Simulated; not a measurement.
**C3H6O: rigid torsion scan, by script**

The task is a rigid torsion scan, for C3H6O. SMILES: CC(=O)C.

Computed with the Python package of the program. Level of theory: PBE+D3(BJ)/def2-SVP.

**What was measured.**

The most precise data for acetone, $\mathrm{CH_3C(O)CH_3}$, are its rotational constants. For the ground vibrational state of the main isotopologue, $A = 10165.21778(28)$, $B = 8515.16307(25)$ and $C = 4910.19878(21)$ MHz, quoted from earlier work [2]. For $\mathrm{^{13}CH_3C(O)CH_3}$, millimetre and submillimetre absorption of an enriched gas sample gave $A = 10083.03346(8)$, $B = 8277.506507(96)$ and $C = 4811.468723(58)$ MHz, in a fit reaching 1100 GHz [2]. Both sets come from the ERHAM internal-rotation model in A-reduction, with standard errors in parentheses [2]. The substitution lowers $A$, $B$ and $C$ by 82.2, 237.7 and 98.7 MHz; a calculated geometry should reproduce these differences closely, with no change in its electronic energy surface.

Two torsionally excited states of the main isotopologue were fitted from room-temperature spectra; the constants are effective ones, and the authors advise caution with the excited-state model [1]. For $v_{12}=1$, $A = 10177.0066(33)$, $B = 8502.9735(21)$ and $C = 4910.3451(15)$ MHz [1]. For $v_{17}=1$, $A = 10191.123(98)$ and $B = 8480.859(81)$ MHz [1]. Relative to the ground state, $A$ rises by 11.8 and 25.9 MHz and $B$ falls by 12.2 and 34.3 MHz, so a single torsional quantum moves these constants by far more than the fitting errors.

The dipole moment is $2.93 \pm 0.03$ D along the $b$ inertial axis, an earlier result that two papers quote [1][2]. As this is the only nonzero component [2], it can be compared directly with a calculated total moment. The effective barrier to methyl internal rotation, derived in earlier work for the main isotopologue, is $249.232\ \mathrm{cm^{-1}}$ [2].

The vibrational data are coarser. Acetone vapour in humid air absorbs near 2970, 1735, 1435, 1365, 1217 and $1092\ \mathrm{cm^{-1}}$, an attribution that rests on a database [4]. A peak at $1738\ \mathrm{cm^{-1}}$, which emerged when 2-propanol was heated over alumina, was assigned to the C=O stretch of acetone [5]. It agrees with the 1735 band to $3\ \mathrm{cm^{-1}}$.

Acetone diluted 1:10 in porous $\mathrm{N_2}$ ice at 11 K, measured by FTIR transmission before irradiation, has its C=O stretch at $1710.9\ \mathrm{cm^{-1}}$ [3]. This is 24 to $27\ \mathrm{cm^{-1}}$ below the gas values, probably because of the surroundings, so the gas values are the better reference for a free molecule. Other bands of the ice include the $\mathrm{CC_2}$ symmetric and antisymmetric stretches at 791.8 and $1229.0\ \mathrm{cm^{-1}}$, $\mathrm{CH_3}$ rocking at 871.3, 897.9 and $1096.8\ \mathrm{cm^{-1}}$, and asymmetric $\mathrm{CH_3}$ stretches at 2970.2 and $3006.3\ \mathrm{cm^{-1}}$ [3]. Bands at 1366.2 and $1419.7\ \mathrm{cm^{-1}}$ are both assigned to symmetric $\mathrm{CH_3}$ deformation [3]; for the second this is unusual, since acetone bands above $1400\ \mathrm{cm^{-1}}$ normally belong to asymmetric deformations.

A static calculation yields equilibrium rotational constants, which differ from the ground-state ones by up to about 1 %, and harmonic wavenumbers, which lie above the observed fundamentals by roughly $30\ \mathrm{cm^{-1}}$ for C=O and by some 4 % for the C–H stretches.

Sources

[1] "Laboratory rotational spectroscopy of isotopic acetone, CH$_3^{13}$C(O)CH$_3$ and $^{13}$CH$_3$C(O)CH$_3$, and astronomical search in Sagittarius B2(N2)" (2019, arXiv:1907.08073)
[2] "LLWP -- A new Loomis-Wood Software at the Example of Acetone-13C1" (2022, arXiv:2207.13953)
[3] "Chemical reactions in the nitrogen-acetone ice induced by cosmic ray analogs: relevance for the Solar System" (2017, arXiv:1712.01829)
[4] "In situ IR spectroscopy data and effect of the operational parameters on the photocatalytic activity of N-doped TiO2" (2019, doi:10.1016/j.dib.2019.103917)
[5] "Na-Influenced Bulk and Surface Properties of the So-Called Iota(ι)-Alumina: Spectroscopy and Microscopy Studies" (2021, doi:10.3389/fchem.2021.633877)

The values used for the comparison:

From a printed reference work, data compilation, for the gas of C3H6O: rotational constant 0.284 cm⁻¹.

The results are compared with them further down.

## (1) Starting point

Bond lengths: C1–C2 1.505 Å, C2–O3 1.230 Å, C2–C4 1.505 Å, C1–H5 1.093 Å, C1–H6 1.094 Å, C1–H7 1.093 Å, C4–H8 1.093 Å, C4–H9 1.093 Å, C4–H10 1.093 Å. Angles (14 of 15 angles, heavy atoms first): C1–C2–O3 121.6°, C1–C2–C4 116.7°, O3–C2–C4 121.6°, C2–C1–H5 109.6°, C2–C1–H6 109.7°, C2–C1–H7 109.6°, C2–C4–H8 109.7°, C2–C4–H9 109.6°, C2–C4–H10 109.6°, H5–C1–H6 108.9°, H5–C1–H7 110.2°, H6–C1–H7 108.9°, H8–C4–H9 108.9°, H8–C4–H10 108.9°.

No structure file is read: the coordinates are typed or built in the script.

## (2) The code

Contents of c3h6o_torsion.py:

```python
"""Energy of C3H6O as one group turns about a bond."""

import logging
import sys

import dft
from ase import Atoms

logging.basicConfig(stream=sys.stdout, format="%(name)s: %(message)s")
log = logging.getLogger("c3h6o")
log.setLevel(logging.INFO)


def main() -> None:
    atoms = Atoms(["C", "C", "O", "C", "H", "H", "H", "H", "H", "H"], positions=[
        (1.2819, -0.1404, -0.082),
        (-0.053, -0.0972, 0.6113),
        (-0.158, -0.2897, 1.8216),
        (-1.2532, 0.193, -0.2488),
        (1.275, -0.9264, -0.8411),
        (2.0685, -0.3584, 0.6457),
        (1.4863, 0.8287, -0.5437),
        (-2.1564, 0.1973, 0.3676),
        (-1.3512, -0.5809, -1.014),
        (-1.1399, 1.1741, -0.7166),
    ])

    # start the scan from a relaxed geometry
    first = dft.Crystal.molecule_from_ase(atoms).calculation()
    first = first.basis(gaussian="def2-SVP").functional("pbe", dispersion="d3bj")
    first = first.accuracy("medium")
    first = first.relax(force_tolerance=0.02, max_steps=80)
    atoms.positions = first.run(threads=1).report["positions_ang"]

    start = atoms.get_dihedral(0, 1, 3, 7)
    energies = {}
    for turn in range(0, 121, 20):
        turned = atoms.copy()
        turned.set_dihedral(0, 1, 3, 7, start + turn, indices=[3, 7, 8, 9])
        base = (
            dft.Crystal.molecule_from_ase(turned).calculation()
            .basis(gaussian="def2-SVP")
            .functional("pbe", dispersion="d3bj")
            .accuracy("medium")
        )
        energies[round((start + turn) % 360)] = base.run(threads=1).report["free_energy_ev"]
    floor = min(energies.values())
    log.info("dihedral C0-C1-C3-H7 (deg)   E - E(min) (kcal/mol)")
    for angle, e in sorted(energies.items()):
        log.info(f"{angle:8d} {23.060548 * (e - floor):14.3f}  " + "#" * int(30 * (e - floor) / max(max(energies.values()) - floor, 1e-9)))


if __name__ == "__main__":
    main()
```

## (3) What the engine is handed

The engine receives this input (first run):

```yaml
crystal:
  periodic: [false, false, false]
  atoms:
    - { symbol: C, position_ang: [1.2819, -0.1404, -0.082] }
    - { symbol: C, position_ang: [-0.053, -0.0972, 0.6113] }
    - { symbol: O, position_ang: [-0.158, -0.2897, 1.8216] }
    - { symbol: C, position_ang: [-1.2532, 0.193, -0.2488] }
    - { symbol: H, position_ang: [1.275, -0.9264, -0.8411] }
    - { symbol: H, position_ang: [2.0685, -0.3584, 0.6457] }
    - { symbol: H, position_ang: [1.4863, 0.8287, -0.5437] }
    - { symbol: H, position_ang: [-2.1564, 0.1973, 0.3676] }
    - { symbol: H, position_ang: [-1.3512, -0.5809, -1.014] }
    - { symbol: H, position_ang: [-1.1399, 1.1741, -0.7166] }
accuracy: medium
basis:
  gaussian:
    orbitals: def2-SVP
hamiltonian:
  xc: pbe
  dispersion: d3bj
relax:
  f_tol: 0.02
  max_steps: 80
```

## (4) Running it

Run with:

```sh
> python c3h6o_torsion.py
```

Output:

```text
c3h6o: dihedral C0-C1-C3-H7 (deg)   E - E(min) (kcal/mol)
c3h6o:      180          0.000
c3h6o:      200          0.254  #######
c3h6o:      220          0.763  #####################
c3h6o:      240          1.067  ##############################
c3h6o:      260          0.947  ##########################
c3h6o:      280          0.543  ###############
c3h6o:      300          0.273  #######
```

Run time: 21 s. Hardware: 1 thread of Intel Xeon Platinum 8375C at 2.90GHz (Ice Lake), shared host; peak memory 0.2 GiB.

Lines on the test bed's own set-up are left out of the output.

## (5) The relaxation of run 0, step by step

The steps of the relaxation:

| step | E - E(step 1) (eV) | largest force component (eV/Å) |
| --- | --- | --- |
| 1 | 0.0000 | 1.1898 |
| 2 | -0.0458 | 0.4451 |
| 3 | -0.0517 | 0.0160 |

Step 1 is the start.

Before: Bond lengths: C1–C2 1.505 Å, C2–O3 1.230 Å, C2–C4 1.505 Å, C1–H5 1.093 Å, C1–H6 1.094 Å, C1–H7 1.093 Å, C4–H8 1.093 Å, C4–H9 1.093 Å, C4–H10 1.093 Å. Angles (14 of 15 angles, heavy atoms first): C1–C2–O3 121.6°, C1–C2–C4 116.7°, O3–C2–C4 121.6°, C2–C1–H5 109.6°, C2–C1–H6 109.7°, C2–C1–H7 109.6°, C2–C4–H8 109.7°, C2–C4–H9 109.6°, C2–C4–H10 109.6°, H5–C1–H6 108.9°, H5–C1–H7 110.2°, H6–C1–H7 108.9°, H8–C4–H9 108.9°, H8–C4–H10 108.9°.

After: Bond lengths: C1–C2 1.521 Å, C2–O3 1.220 Å, C2–C4 1.521 Å, C1–H5 1.110 Å, C1–H6 1.105 Å, C1–H7 1.110 Å, C4–H8 1.105 Å, C4–H9 1.110 Å, C4–H10 1.110 Å. Angles (14 of 15 angles, heavy atoms first): C1–C2–O3 121.9°, C1–C2–C4 116.3°, O3–C2–C4 121.9°, C2–C1–H5 110.6°, C2–C1–H6 109.8°, C2–C1–H7 110.6°, C2–C4–H8 109.8°, C2–C4–H9 110.6°, C2–C4–H10 110.6°, H5–C1–H6 109.7°, H5–C1–H7 106.3°, H6–C1–H7 109.7°, H8–C4–H9 109.7°, H8–C4–H10 109.7°.

Run 0 is this relaxation; the runs after it count from 1.

## (6) The runs side by side

One row for each of the 7 runs:

```csv
run,turn (°),energy from run 1 (eV),SCF cycles,CPU time (s)
1,0,0.0000,16,1.4
2,20,0.0110,17,1.7
3,40,0.0331,17,1.8
4,60,0.0463,17,1.6
5,80,0.0411,17,1.8
6,100,0.0235,17,1.7
7,120,0.0118,17,2
```

## (7) Results

| quantity | value |
| --- | --- |
| runs compared | 7 |
| range of energy | 0.046 eV |
| lowest point, turn (°) | 0 |

The lowest point lies at a turn of 0°, the highest 0.046 eV (4.5 kJ/mol) above it at 60°. The grid can miss the true lowest and highest points, and the rest of the molecule is held rigid. The relaxed geometry gives a rotational constant B of 0.28156 cm⁻¹ for the commonest isotopes; measured is 0.284 cm⁻¹ (a printed reference work, data compilation), a miss of -0.9 %. Ground-state constants hold zero-point motion. Run 0: The relaxation took 2 moves; the largest shift is 0.030 Å. The scan is rigid and the energies are electronic, in a modest basis. With rigid groups the curve can differ much from the relaxed path, the start wasn't checked as a minimum of this torsion, and equivalent turns needn't return to the same energy.
